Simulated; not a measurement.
**Ge (zinc blende): energy and pressure against volume**

Aim: for Ge (zinc blende), map energy and pressure against volume; the runs are single point and phonons.

Program: an electronic-structure code. Level of theory: DFT PBE, scalar-relativistic, plane waves, PAW. These are calculated values, not measurements.

**Experimental background.**

The values are for bulk germanium in the cubic diamond structure (Fd-3m); all but the Raman line are taken from reference works and serve as general guides rather than fine tests. The room-temperature lattice constant is 0.5658 nm [5] and the density at 298 K is 5.3234 g/cm³ [6]; the two agree to within 0.1%. At room temperature the linear thermal expansion coefficient is 5.8 × 10⁻⁶ /K and the specific heat is 0.31 J/(g K) [7]. The room-temperature elastic constants are C11 = 1.289, C12 = 0.483 and C44 = 0.671, in units of 10¹² dyn/cm² [3]. Coherent inelastic neutron scattering at room temperature puts the zone-centre optical phonon at 9.02 ± 0.02 THz [1]. Micro-Raman scattering with 488 nm excitation gives 301 cm⁻¹ for the same mode in a bulk reference sample [8], which agrees within the neutron uncertainty. At X the neutron frequencies are 2.38 ± 0.02 THz (TA), 7.14 ± 0.02 THz (the degenerate LA/LO mode) and 8.17 ± 0.03 THz (TO) [1]. At L they are 1.87 ± 0.02 THz (TA), 6.63 ± 0.04 THz (LA), 7.27 ± 0.02 THz (the optical mode of L1 symmetry) and 8.55 ± 0.03 THz (TO) [1].

The fundamental gap is indirect, from Γ8 to L6, and magnetotransmission at 1.5 K gives 0.744 ± 0.001 eV [4]. The 1S indirect exciton, measured at 2.1 and 5.1 K, lies at 0.74046 ± 0.00003 eV [4], lower by the exciton binding energy of roughly 4 meV, so it is not itself the band gap. The direct gap at Γ, from magnetoabsorption, is 0.898 ± 0.001 eV at 1.5 K and 0.805 ± 0.001 eV at 293 K [4], a fall of 0.093 eV on warming. Electroreflectance at 10 K gives a valence-band spin-orbit splitting of 0.297 eV [4]. A static calculation without spin-orbit coupling misses the rise of the valence-band top by a third of this splitting, about 0.1 eV, as well as the zero-point lowering of the gaps, and both omissions make its gaps larger. The pressure coefficients are 5 × 10⁻⁶ eV cm²/kgf for the indirect gap and 12 × 10⁻⁶ eV cm²/kgf for the direct gap [9], or about 0.05 and 0.12 eV/GPa. The static dielectric constant at room temperature is 16.0 [7].

Cyclotron and magnetophonon resonance over 30–100 K give electron masses at the L minimum of 0.0807 ± 0.0008 m0 (transverse) and 1.57 ± 0.03 m0 (longitudinal) [2]. At 30 K the electron mass at Γ is 0.0380 ± 0.0005 m0 from piezomagnetoreflectance, and the split-off hole mass is 0.095 ± 0.007 m0 from piezomagnetoabsorption [2]. Cyclotron resonance at 4 K, with the field along [100], [110] and [111] in turn, gives heavy-hole masses of 0.284 ± 0.001, 0.352 ± 0.004 and 0.376 ± 0.001 m0, and light-hole masses of 0.0438 ± 0.0003, 0.0430 ± 0.0003 and 0.0426 ± 0.0002 m0 [2]. These hole masses describe orbits around the field direction, not the band curvature along it.

Sources

[1] a printed reference work, on heat capacities and phonon frequencies of group IV semiconductors
[2] a printed reference work, on effective masses and transport in group IV semiconductors
[3] a printed reference work, on silicon and semiconductor properties for mechanical sensors
[4] a printed reference work, on band gaps and excitons of Group IV semiconductors
[5] a printed reference work, on introduction to compound semiconductors and their properties
[6] a printed reference work, on unit conversions and silicon and germanium properties
[7] a printed reference work, on semiconductor property tables for germanium, silicon, gallium arsenide
[8] "Defect-free high Sn-content GeSn on insulator grown by rapid melting growth" (2016, doi:10.1038/srep38386)
[9] a printed reference work, on pressure dependence of semiconductor energy gaps

The runs below aren't set against these values.

### Step 1. The starting structure

Symmetry: Fd-3m, No. 227, cubic system. The conventional cell has a = 5.732 Å, b = 5.732 Å, c = 5.732 Å, α = 90.00°, β = 90.00°, γ = 90.00°. Around Ge (site symmetry -43m) lie 4 Ge at 2.48 Å.

As a file:

```cif
data_structure
_symmetry_space_group_name_H-M 'P 1'
_symmetry_Int_Tables_number 1
_cell_length_a 4.0535
_cell_length_b 4.0535
_cell_length_c 4.0535
_cell_angle_alpha 60.000
_cell_angle_beta 60.000
_cell_angle_gamma 60.000
_cell_volume 47.09
loop_
_atom_site_label
_atom_site_type_symbol
_atom_site_fract_x
_atom_site_fract_y
_atom_site_fract_z
_atom_site_occupancy
Ge1 Ge 0.00000 0.00000 0.00000 1
Ge2 Ge 0.25000 0.25000 0.25000 1
```

### Step 2. Volume × 1.04

Contents of input.yaml:

```yaml
crystal:
  lattice:
    - [0.0, 2.8662279534, 2.8662279534]
    - [2.8662279534, 0.0, 2.8662279534]
    - [2.8662279534, 2.8662279534, 0.0]
  atoms:
    - { symbol: Ge, position: [0.0, 0.0, 0.0] }
    - { symbol: Ge, position: [0.25, 0.25, 0.25] }
scf:
  occupations: { method: gaussian, width: 0.02 }
output:
  forces: true
  stress: true
  eigenvalues: true
  write_density: true
  write_potential: true
  elf: true
  volumetric_format: npy
hamiltonian:
  xc: pbe
basis:
  ecutwfc: 500
kpoints:
  mp_grid: { grid: [12, 12, 12] }
```

Launch:

```bash
$ dft run input.yaml --threads 1 --pin off --max-ram 4096MiB --backend cpu --events-out ev --progress --plain --runs-dir out
```

Log, shortened:

```text
Warning: RAYON_NUM_THREADS=1 ignored (pool sized by the plan → 1); use --threads N
[...]
Pseudopotentials: kind: paw
Pseudopotential: Ge, paw, valence charge 14, recommended cutoff 420 eV (normal), Ge.paw
Functional definition: PBE
[...]
Crystal: 2 atoms, lattice volume = 47.094 Å³
Basis set: ecut = 500 eV, 1243 PW (Γ), exchange–correlation on 60×60×60 points (8 copies of the dense FFT grid, shifted against one another)
Bands: 18, of which v1, the nominal top of the filled ones, is band 14 counted from 1 (13 counted from 0)
Symmetry: 48 space group operations
Space group: Fd-3m (ITA 227), of the structure as read, at distance tolerance 3.6e-5 Å
k-points: 72 of 1728
[...]
SCF iter   1: F=—  HF=-8589.967214 eV  |F-HF|=—  |Δ(HF+E_count)|=         —  Δρ=1.62e-3  dr2=1.44e-3  ethr=1.77e-3  ⟨swp⟩=6.0  Hψ=6045  notcnv=0
[...]
SCF iter   6: F=-8589.967009 eV  HF=-8589.967009 eV  |F-HF|=2.88e-9  |Δ(HF+E_count)|=   5.47e-9  Δρ=2.75e-6  dr2=1.65e-9  ethr=1.65e-10  ⟨swp⟩=5.1  Hψ=7190  notcnv=0
[...]
SCF converged after 6 iterations
Free energy (F): -8589.967009 eV
[...]
E sigma→0 (E₀):  -8589.967001 eV
Entropy (-TS):   -0.000018 eV (-0.009 meV/atom)
Fermi energy:    8.070183 eV
[...]
--- Forces (eV/Å), atoms counted from 1 ---
  atom   1  Ge     0.00000000    -0.00000000    -0.00000000
  atom   2  Ge     0.00000000    -0.00000000     0.00000000
[...]
--- Stress (GPa, compression-positive) ---
        0.907502       0.000000       0.000000
        0.000000       0.907502       0.000000
        0.000000       0.000000       0.907502
  P = ⅓ Tr σ = 0.9075 GPa (9.075 kbar)
--- Band table (eV; the first three rows and the last of 72) ---
  k-point 0: bands = ["-16.6895", "-16.6895", "-16.6895", "-16.6568", "-16.6568", "-16.4656", "-16.4656", "-16.4656", "-16.4560", "-16.4560", "-4.4153", "7.7408", "8.0641", "8.0641", "8.0641", "10.5962", "10.5962", "10.5962"]
[...]
```

It took 1.6 s on 1 thread of AMD EPYC 9R45 (Zen 5), shared host; peak memory 0.42 GiB.

Axes a, b and c in the maps are those of this run's conventional cell (a, b, c = 5.732, 5.732, 5.732 Å).

Density in a lattice plane of the grid's cell (edges 5.73 and 5.73 Å, at 0.000 of the third edge), which holds Ge.

Values in e/Å³, 12 rows by 12 columns:
```
 7.12  1.64  0.34  0.14  0.06  0.03  0.02  0.03  0.06  0.14  0.34  1.62
 0.42  0.34  0.22  0.13  0.08  0.06  0.05  0.06  0.08  0.13  0.23  0.34
 0.14  0.14  0.13  0.13  0.13  0.14  0.15  0.14  0.13  0.13  0.13  0.14
 0.05  0.06  0.08  0.13  0.22  0.34  0.42  0.34  0.23  0.13  0.08  0.06
 0.02  0.03  0.06  0.14  0.34  1.64  7.12  1.62  0.34  0.14  0.06  0.03
 0.02  0.02  0.05  0.14  0.42  7.12 56.69  7.12  0.42  0.15  0.05  0.02
 0.02  0.03  0.06  0.14  0.34  1.62  7.12  1.64  0.34  0.14  0.06  0.03
 0.05  0.06  0.08  0.13  0.23  0.34  0.42  0.34  0.22  0.13  0.08  0.06
 0.15  0.14  0.13  0.13  0.13  0.14  0.14  0.14  0.13  0.13  0.13  0.14
 0.42  0.34  0.23  0.13  0.08  0.06  0.05  0.06  0.08  0.13  0.22  0.34
 7.12  1.62  0.34  0.14  0.06  0.03  0.02  0.03  0.06  0.14  0.34  1.64
56.69  7.12  0.42  0.15  0.05  0.02  0.02  0.02  0.05  0.14  0.42  7.12
```
Columns run along the first of these edges and rows up along the second, over one cell in 12 and 12 even steps from the bottom left corner. Atoms in the plane (fractional): Ge at (0.00, 0.00), Ge at (0.50, 0.50).

ELF in the same plane.

Ten even steps from ' ' (0.01) to '@' (0.58):
```
    --++##%%**--..              ..--**%%##++--  
--==++##%%@@##==::..          ..::==##@@%%##++==
****##%%@@@@##++--::..........::--++##@@@@%%##**
##%%@@@@@@%%**++====----------====++**%%@@@@@@%%
******####******####**********####******####****
------====++**%%@@@@@@%%##%%@@@@@@%%**++====----
......::--++##@@@@%%##******##%%@@@@##++--::....
      ..::==##@@%%##++==--==++##%%@@##==::..    
        ..--**%%##++--      --++##%%**--..      
        ..--**##**++..  ==  ..++**##**--..      
        ..--**%%##++--      --++##%%**--..      
      ..::==##@@%%##++==--==++##%%@@##==::..    
......::--++##@@@@%%##******##%%@@@@##++--::....
------====++**%%@@@@@@%%##%%@@@@@@%%**++====----
******####******####**********####******####****
##%%@@@@@@%%**++====----------====++**%%@@@@@@%%
****##%%@@@@##++--::..........::--++##@@@@%%##**
--==++##%%@@##==::..          ..::==##@@%%##++==
    --++##%%**--..              ..--**%%##++--  
==  ..++**##**--..              ..--**##**++..  
```
Columns run along the first of these edges and rows up along the second, over one cell in 24 and 20 even steps from the bottom left corner. Atoms in the plane (fractional): Ge at (0.00, 0.00), Ge at (0.50, 0.50).

Both are smooth fields of the valence electrons: close to the nuclei they are not physical.

The highest ELF values outside the cores: 0.77 on the Ge–Ge line, 1.2 Å from Ge.

### Step 3. Volume × 1.0

Contents of input.yaml:

```yaml
crystal:
  lattice:
    - [0.0, 2.829, 2.829]
    - [2.829, 0.0, 2.829]
    - [2.829, 2.829, 0.0]
  atoms:
    - { symbol: Ge, position: [0.0, 0.0, 0.0] }
    - { symbol: Ge, position: [0.25, 0.25, 0.25] }
scf:
  occupations: { method: gaussian, width: 0.02 }
output:
  forces: true
  stress: true
  eigenvalues: true
hamiltonian:
  xc: pbe
basis:
  ecutwfc: 500
kpoints:
  mp_grid: { grid: [12, 12, 12] }
```

Launch:

```bash
$ dft run input.yaml --threads 1 --pin off --max-ram 4096MiB --backend cpu --events-out ev --progress --plain --runs-dir out
```

Log, shortened:

```text
Warning: RAYON_NUM_THREADS=1 ignored (pool sized by the plan → 1); use --threads N
[...]
Pseudopotentials: kind: paw
Pseudopotential: Ge, paw, valence charge 14, recommended cutoff 420 eV (normal), Ge.paw
Functional definition: PBE
[...]
Crystal: 2 atoms, lattice volume = 45.282 Å³
Basis set: ecut = 500 eV, 1139 PW (Γ), exchange–correlation on 60×60×60 points (8 copies of the dense FFT grid, shifted against one another)
Bands: 18, of which v1, the nominal top of the filled ones, is band 14 counted from 1 (13 counted from 0)
Symmetry: 48 space group operations
Space group: Fd-3m (ITA 227), of the structure as read, at distance tolerance 3.6e-5 Å
k-points: 72 of 1728
[...]
SCF iter   1: F=—  HF=-8589.942071 eV  |F-HF|=—  |Δ(HF+E_count)|=         —  Δρ=1.44e-3  dr2=9.34e-4  ethr=1.77e-3  ⟨swp⟩=6.0  Hψ=6054  notcnv=0
[...]
SCF iter   6: F=-8589.941817 eV  HF=-8589.941817 eV  |F-HF|=1.90e-9  |Δ(HF+E_count)|=   2.12e-8  Δρ=1.98e-6  dr2=8.39e-10  ethr=5.24e-11  ⟨swp⟩=2.0  Hψ=4044  notcnv=0
[...]
SCF converged after 6 iterations
Free energy (F): -8589.941817 eV
[...]
E sigma→0 (E₀):  -8589.941810 eV
Entropy (-TS):   -0.000013 eV (-0.006 meV/atom)
Fermi energy:    8.594054 eV
[...]
--- Forces (eV/Å), atoms counted from 1 ---
  atom   1  Ge     0.00000000    -0.00000000    -0.00000000
  atom   2  Ge     0.00000000     0.00000000    -0.00000000
[...]
--- Stress (GPa, compression-positive) ---
        3.625625      -0.000000       0.000000
        0.000000       3.625625      -0.000000
       -0.000000      -0.000000       3.625625
  P = ⅓ Tr σ = 3.6256 GPa (36.256 kbar)
--- Band table (eV; the first three rows and the last of 72) ---
  k-point 0: bands = ["-16.2319", "-16.2319", "-16.2319", "-16.1962", "-16.1962", "-15.9847", "-15.9847", "-15.9847", "-15.9718", "-15.9718", "-4.1981", "8.5745", "8.5745", "8.5745", "8.6035", "11.1238", "11.1238", "11.1238"]
[...]
```

Run time: 1.1 s. Hardware: 1 thread of AMD EPYC 9R45 (Zen 5), shared host; peak memory 0.41 GiB.

### Step 4. Volume × 0.96

Changes to input.yaml since step 3:

```diff
@@ -2,5 +2,5 @@
   lattice:
-    - [0.0, 2.829, 2.829]
-    - [2.829, 0.0, 2.829]
-    - [2.829, 2.829, 0.0]
+    - [0.0, 2.7907655833, 2.7907655833]
+    - [2.7907655833, 0.0, 2.7907655833]
+    - [2.7907655833, 2.7907655833, 0.0]
   atoms:
```

Launch:

```bash
$ dft run input.yaml --threads 1 --pin off --max-ram 4096MiB --backend cpu --events-out ev --progress --plain --runs-dir out
```

Log, shortened:

```text
Warning: RAYON_NUM_THREADS=1 ignored (pool sized by the plan → 1); use --threads N
[...]
Pseudopotentials: kind: paw
Pseudopotential: Ge, paw, valence charge 14, recommended cutoff 420 eV (normal), Ge.paw
Functional definition: PBE
[...]
Crystal: 2 atoms, lattice volume = 43.471 Å³
Basis set: ecut = 500 eV, 1067 PW (Γ), exchange–correlation on 60×60×60 points (8 copies of the dense FFT grid, shifted against one another)
Bands: 18, of which v1, the nominal top of the filled ones, is band 14 counted from 1 (13 counted from 0)
Symmetry: 48 space group operations
Space group: Fd-3m (ITA 227), of the structure as read, at distance tolerance 3.5e-5 Å
k-points: 72 of 1728
[...]
SCF iter   1: F=—  HF=-8589.882668 eV  |F-HF|=—  |Δ(HF+E_count)|=         —  Δρ=1.19e-3  dr2=5.04e-4  ethr=1.77e-3  ⟨swp⟩=6.1  Hψ=6086  notcnv=0
[...]
SCF iter   6: F=-8589.882307 eV  HF=-8589.882308 eV  |F-HF|=1.84e-8  |Δ(HF+E_count)|=   4.36e-8  Δρ=7.37e-6  dr2=1.10e-8  ethr=3.57e-10  ⟨swp⟩=5.0  Hψ=5715  notcnv=0
[...]
SCF converged after 6 iterations
Free energy (F): -8589.882307 eV
[...]
E sigma→0 (E₀):  -8589.882307 eV
Fermi energy:    9.282687 eV
[...]
--- Forces (eV/Å), atoms counted from 1 ---
  atom   1  Ge     0.00000000    -0.00000000     0.00000000
  atom   2  Ge     0.00000000     0.00000000     0.00000000
[...]
--- Stress (GPa, compression-positive) ---
        7.035569      -0.000000      -0.000000
        0.000000       7.035569       0.000000
        0.000000      -0.000000       7.035569
  P = ⅓ Tr σ = 7.0356 GPa (70.356 kbar)
--- Band table (eV; the first three rows and the last of 72) ---
  k-point 0: bands = ["-15.7419", "-15.7419", "-15.7419", "-15.7029", "-15.7029", "-15.4683", "-15.4683", "-15.4683", "-15.4513", "-15.4513", "-3.9630", "9.1291", "9.1291", "9.1291", "9.5359", "11.6932", "11.6932", "11.6932"]
[...]
```

Run time: 1.1 s. Hardware: 1 thread of AMD EPYC 9R45 (Zen 5), shared host; peak memory 0.41 GiB.

### Step 5. Volume × 0.92

Changes to input.yaml since step 4:

```diff
@@ -2,5 +2,5 @@
   lattice:
-    - [0.0, 2.7907655833, 2.7907655833]
-    - [2.7907655833, 0.0, 2.7907655833]
-    - [2.7907655833, 2.7907655833, 0.0]
+    - [0.0, 2.7514537894, 2.7514537894]
+    - [2.7514537894, 0.0, 2.7514537894]
+    - [2.7514537894, 2.7514537894, 0.0]
   atoms:
@@ -14,2 +14,6 @@
   eigenvalues: true
+  write_density: true
+  write_potential: true
+  elf: true
+  volumetric_format: npy
 hamiltonian:
```

Launch:

```bash
$ dft run input.yaml --threads 1 --pin off --max-ram 4096MiB --backend cpu --events-out ev --progress --plain --runs-dir out
```

Log, shortened:

```text
Warning: RAYON_NUM_THREADS=1 ignored (pool sized by the plan → 1); use --threads N
[...]
Pseudopotentials: kind: paw
Pseudopotential: Ge, paw, valence charge 14, recommended cutoff 420 eV (normal), Ge.paw
Functional definition: PBE
[...]
Crystal: 2 atoms, lattice volume = 41.660 Å³
Basis set: ecut = 500 eV, 1067 PW (Γ), exchange–correlation on 60×60×60 points (8 copies of the dense FFT grid, shifted against one another)
Bands: 18, of which v1, the nominal top of the filled ones, is band 14 counted from 1 (13 counted from 0)
Symmetry: 48 space group operations
Space group: Fd-3m (ITA 227), of the structure as read, at distance tolerance 3.5e-5 Å
k-points: 72 of 1728
[...]
SCF iter   1: F=—  HF=-8589.779982 eV  |F-HF|=—  |Δ(HF+E_count)|=         —  Δρ=9.92e-4  dr2=2.73e-4  ethr=1.77e-3  ⟨swp⟩=6.1  Hψ=6115  notcnv=0
[...]
SCF iter   6: F=-8589.779550 eV  HF=-8589.779550 eV  |F-HF|=1.39e-7  |Δ(HF+E_count)|=   4.56e-7  Δρ=1.90e-5  dr2=6.71e-8  ethr=3.57e-10  ⟨swp⟩=6.0  Hψ=7842  notcnv=0
[...]
SCF converged after 6 iterations
Free energy (F): -8589.779550 eV
[...]
E sigma→0 (E₀):  -8589.779550 eV
Fermi energy:    9.951876 eV
[...]
--- Forces (eV/Å), atoms counted from 1 ---
  atom   1  Ge    -0.00000000    -0.00000000    -0.00000000
  atom   2  Ge    -0.00000000     0.00000000     0.00000000
[...]
--- Stress (GPa, compression-positive) ---
       11.299593      -0.000000       0.000000
       -0.000000      11.299593      -0.000000
        0.000000       0.000000      11.299593
  P = ⅓ Tr σ = 11.2996 GPa (112.996 kbar)
--- Band table (eV; the first three rows and the last of 72) ---
  k-point 0: bands = ["-15.2162", "-15.2162", "-15.2162", "-15.1736", "-15.1736", "-14.9126", "-14.9126", "-14.9126", "-14.8905", "-14.8905", "-3.7077", "9.7335", "9.7335", "9.7335", "10.5459", "12.3094", "12.3094", "12.3094"]
[...]
```

It took 1.8 s on 1 thread of AMD EPYC 9R45 (Zen 5), shared host; peak memory 0.38 GiB.

Axes a, b and c in the maps are those of this run's conventional cell (a, b, c = 5.503, 5.503, 5.503 Å).

Density in a lattice plane of the grid's cell (edges 5.50 and 5.50 Å, at 0.000 of the third edge), which holds Ge.

Ten even steps from '0' (0.02 e/Å³) to '9' (56.66 e/Å³):
```
420000000000000000000002
000000000000000000000000
000000000000000000000000
000000000000000000000000
000000000000000000000000
000000000000000000000000
000000000000000000000000
000000000000000000000000
000000000002420000000000
000000000015951000000000
000000000002420000000000
000000000000000000000000
000000000000000000000000
000000000000000000000000
000000000000000000000000
000000000000000000000000
000000000000000000000000
000000000000000000000000
420000000000000000000002
951000000000000000000015
```
Columns run along the first of these edges and rows up along the second, over one cell in 24 and 20 even steps from the bottom left corner. Atoms in the plane (fractional): Ge at (0.00, 0.00), Ge at (0.50, 0.50).

ELF in the same plane.

Values, 12 rows by 12 columns:
```
0.09 0.26 0.47 0.44 0.16 0.05 0.03 0.05 0.16 0.44 0.47 0.26
0.39 0.47 0.59 0.44 0.26 0.16 0.12 0.16 0.26 0.44 0.59 0.47
0.41 0.44 0.44 0.41 0.44 0.44 0.41 0.44 0.44 0.41 0.44 0.44
0.12 0.16 0.26 0.44 0.59 0.47 0.39 0.47 0.59 0.44 0.26 0.16
0.03 0.05 0.16 0.44 0.47 0.26 0.09 0.26 0.47 0.44 0.16 0.05
0.01 0.03 0.12 0.41 0.39 0.09 0.21 0.09 0.39 0.41 0.12 0.03
0.03 0.05 0.16 0.44 0.47 0.26 0.09 0.26 0.47 0.44 0.16 0.05
0.12 0.16 0.26 0.44 0.59 0.47 0.39 0.47 0.59 0.44 0.26 0.16
0.41 0.44 0.44 0.41 0.44 0.44 0.41 0.44 0.44 0.41 0.44 0.44
0.39 0.47 0.59 0.44 0.26 0.16 0.12 0.16 0.26 0.44 0.59 0.47
0.09 0.26 0.47 0.44 0.16 0.05 0.03 0.05 0.16 0.44 0.47 0.26
0.21 0.09 0.39 0.41 0.12 0.03 0.01 0.03 0.12 0.41 0.39 0.09
```
Columns run along the first of these edges and rows up along the second, over one cell in 12 and 12 even steps from the bottom left corner. Atoms in the plane (fractional): Ge at (0.00, 0.00), Ge at (0.50, 0.50).

Both are smooth fields of the valence electrons: close to the nuclei they are not physical.

The highest ELF values outside the cores: 0.74 on the Ge–Ge line, 1.2 Å from Ge.

### Step 6. Volume × 0.88

Contents of input.yaml:

```yaml
crystal:
  lattice:
    - [0.0, 2.7109853551, 2.7109853551]
    - [2.7109853551, 0.0, 2.7109853551]
    - [2.7109853551, 2.7109853551, 0.0]
  atoms:
    - { symbol: Ge, position: [0.0, 0.0, 0.0] }
    - { symbol: Ge, position: [0.25, 0.25, 0.25] }
scf:
  occupations: { method: gaussian, width: 0.02 }
output:
  forces: true
  stress: true
  eigenvalues: true
hamiltonian:
  xc: pbe
basis:
  ecutwfc: 500
kpoints:
  mp_grid: { grid: [12, 12, 12] }
```

Launch:

```bash
$ dft run input.yaml --threads 1 --pin off --max-ram 4096MiB --backend cpu --events-out ev --progress --plain --runs-dir out
```

Log, shortened:

```text
[...]
SCF converged after 6 iterations
Free energy (F): -8589.622831 eV
[...]
E sigma→0 (E₀):  -8589.622831 eV
Fermi energy:    10.574328 eV
[...]
--- Forces (eV/Å), atoms counted from 1 ---
  atom   1  Ge     0.00000000     0.00000000    -0.00000000
  atom   2  Ge     0.00000000     0.00000000    -0.00000000
[...]
--- Stress (GPa, compression-positive) ---
       16.622870       0.000000       0.000000
       -0.000000      16.622870       0.000000
       -0.000000       0.000000      16.622870
  P = ⅓ Tr σ = 16.6229 GPa (166.229 kbar)
--- Band table (eV; the first three rows and the last of 72) ---
  k-point 0: bands = ["-14.6503", "-14.6503", "-14.6503", "-14.6037", "-14.6037", "-14.3122", "-14.3122", "-14.3122", "-14.2840", "-14.2840", "-3.4295", "10.3948", "10.3948", "10.3948", "11.6430", "12.9789", "12.9789", "12.9789"]
[...]
```

Wall time 1.1 s (1 thread of AMD EPYC 9R45 (Zen 5), shared host); peak memory 0.4 GiB.

### Step 7. Volume × 0.84

Changes to input.yaml since step 6:

```diff
@@ -2,5 +2,5 @@
   lattice:
-    - [0.0, 2.7109853551, 2.7109853551]
-    - [2.7109853551, 0.0, 2.7109853551]
-    - [2.7109853551, 2.7109853551, 0.0]
+    - [0.0, 2.6692712541, 2.6692712541]
+    - [2.6692712541, 0.0, 2.6692712541]
+    - [2.6692712541, 2.6692712541, 0.0]
   atoms:
```

Launch:

```bash
$ dft run input.yaml --threads 1 --pin off --max-ram 4096MiB --backend cpu --events-out ev --progress --plain --runs-dir out
```

Log, shortened:

```text
[...]
SCF converged after 6 iterations
Free energy (F): -8589.398679 eV
[...]
E sigma→0 (E₀):  -8589.398679 eV
Fermi energy:    11.256197 eV
[...]
--- Forces (eV/Å), atoms counted from 1 ---
  atom   1  Ge     0.00000000    -0.00000000    -0.00000000
  atom   2  Ge    -0.00000000     0.00000000     0.00000000
[...]
--- Stress (GPa, compression-positive) ---
       23.280918      -0.000000       0.000000
       -0.000000      23.280918       0.000000
       -0.000000      -0.000000      23.280918
  P = ⅓ Tr σ = 23.2809 GPa (232.809 kbar)
--- Band table (eV; the first three rows and the last of 72) ---
  k-point 0: bands = ["-14.0404", "-14.0404", "-14.0404", "-13.9892", "-13.9892", "-13.6626", "-13.6626", "-13.6626", "-13.6269", "-13.6269", "-3.1247", "11.1212", "11.1212", "11.1212", "12.8376", "13.7090", "13.7090", "13.7090"]
[...]
```

It took 1.1 s on 1 thread of AMD EPYC 9R45 (Zen 5), shared host; peak memory 0.4 GiB.

(Part 1 of 2 ends here.)
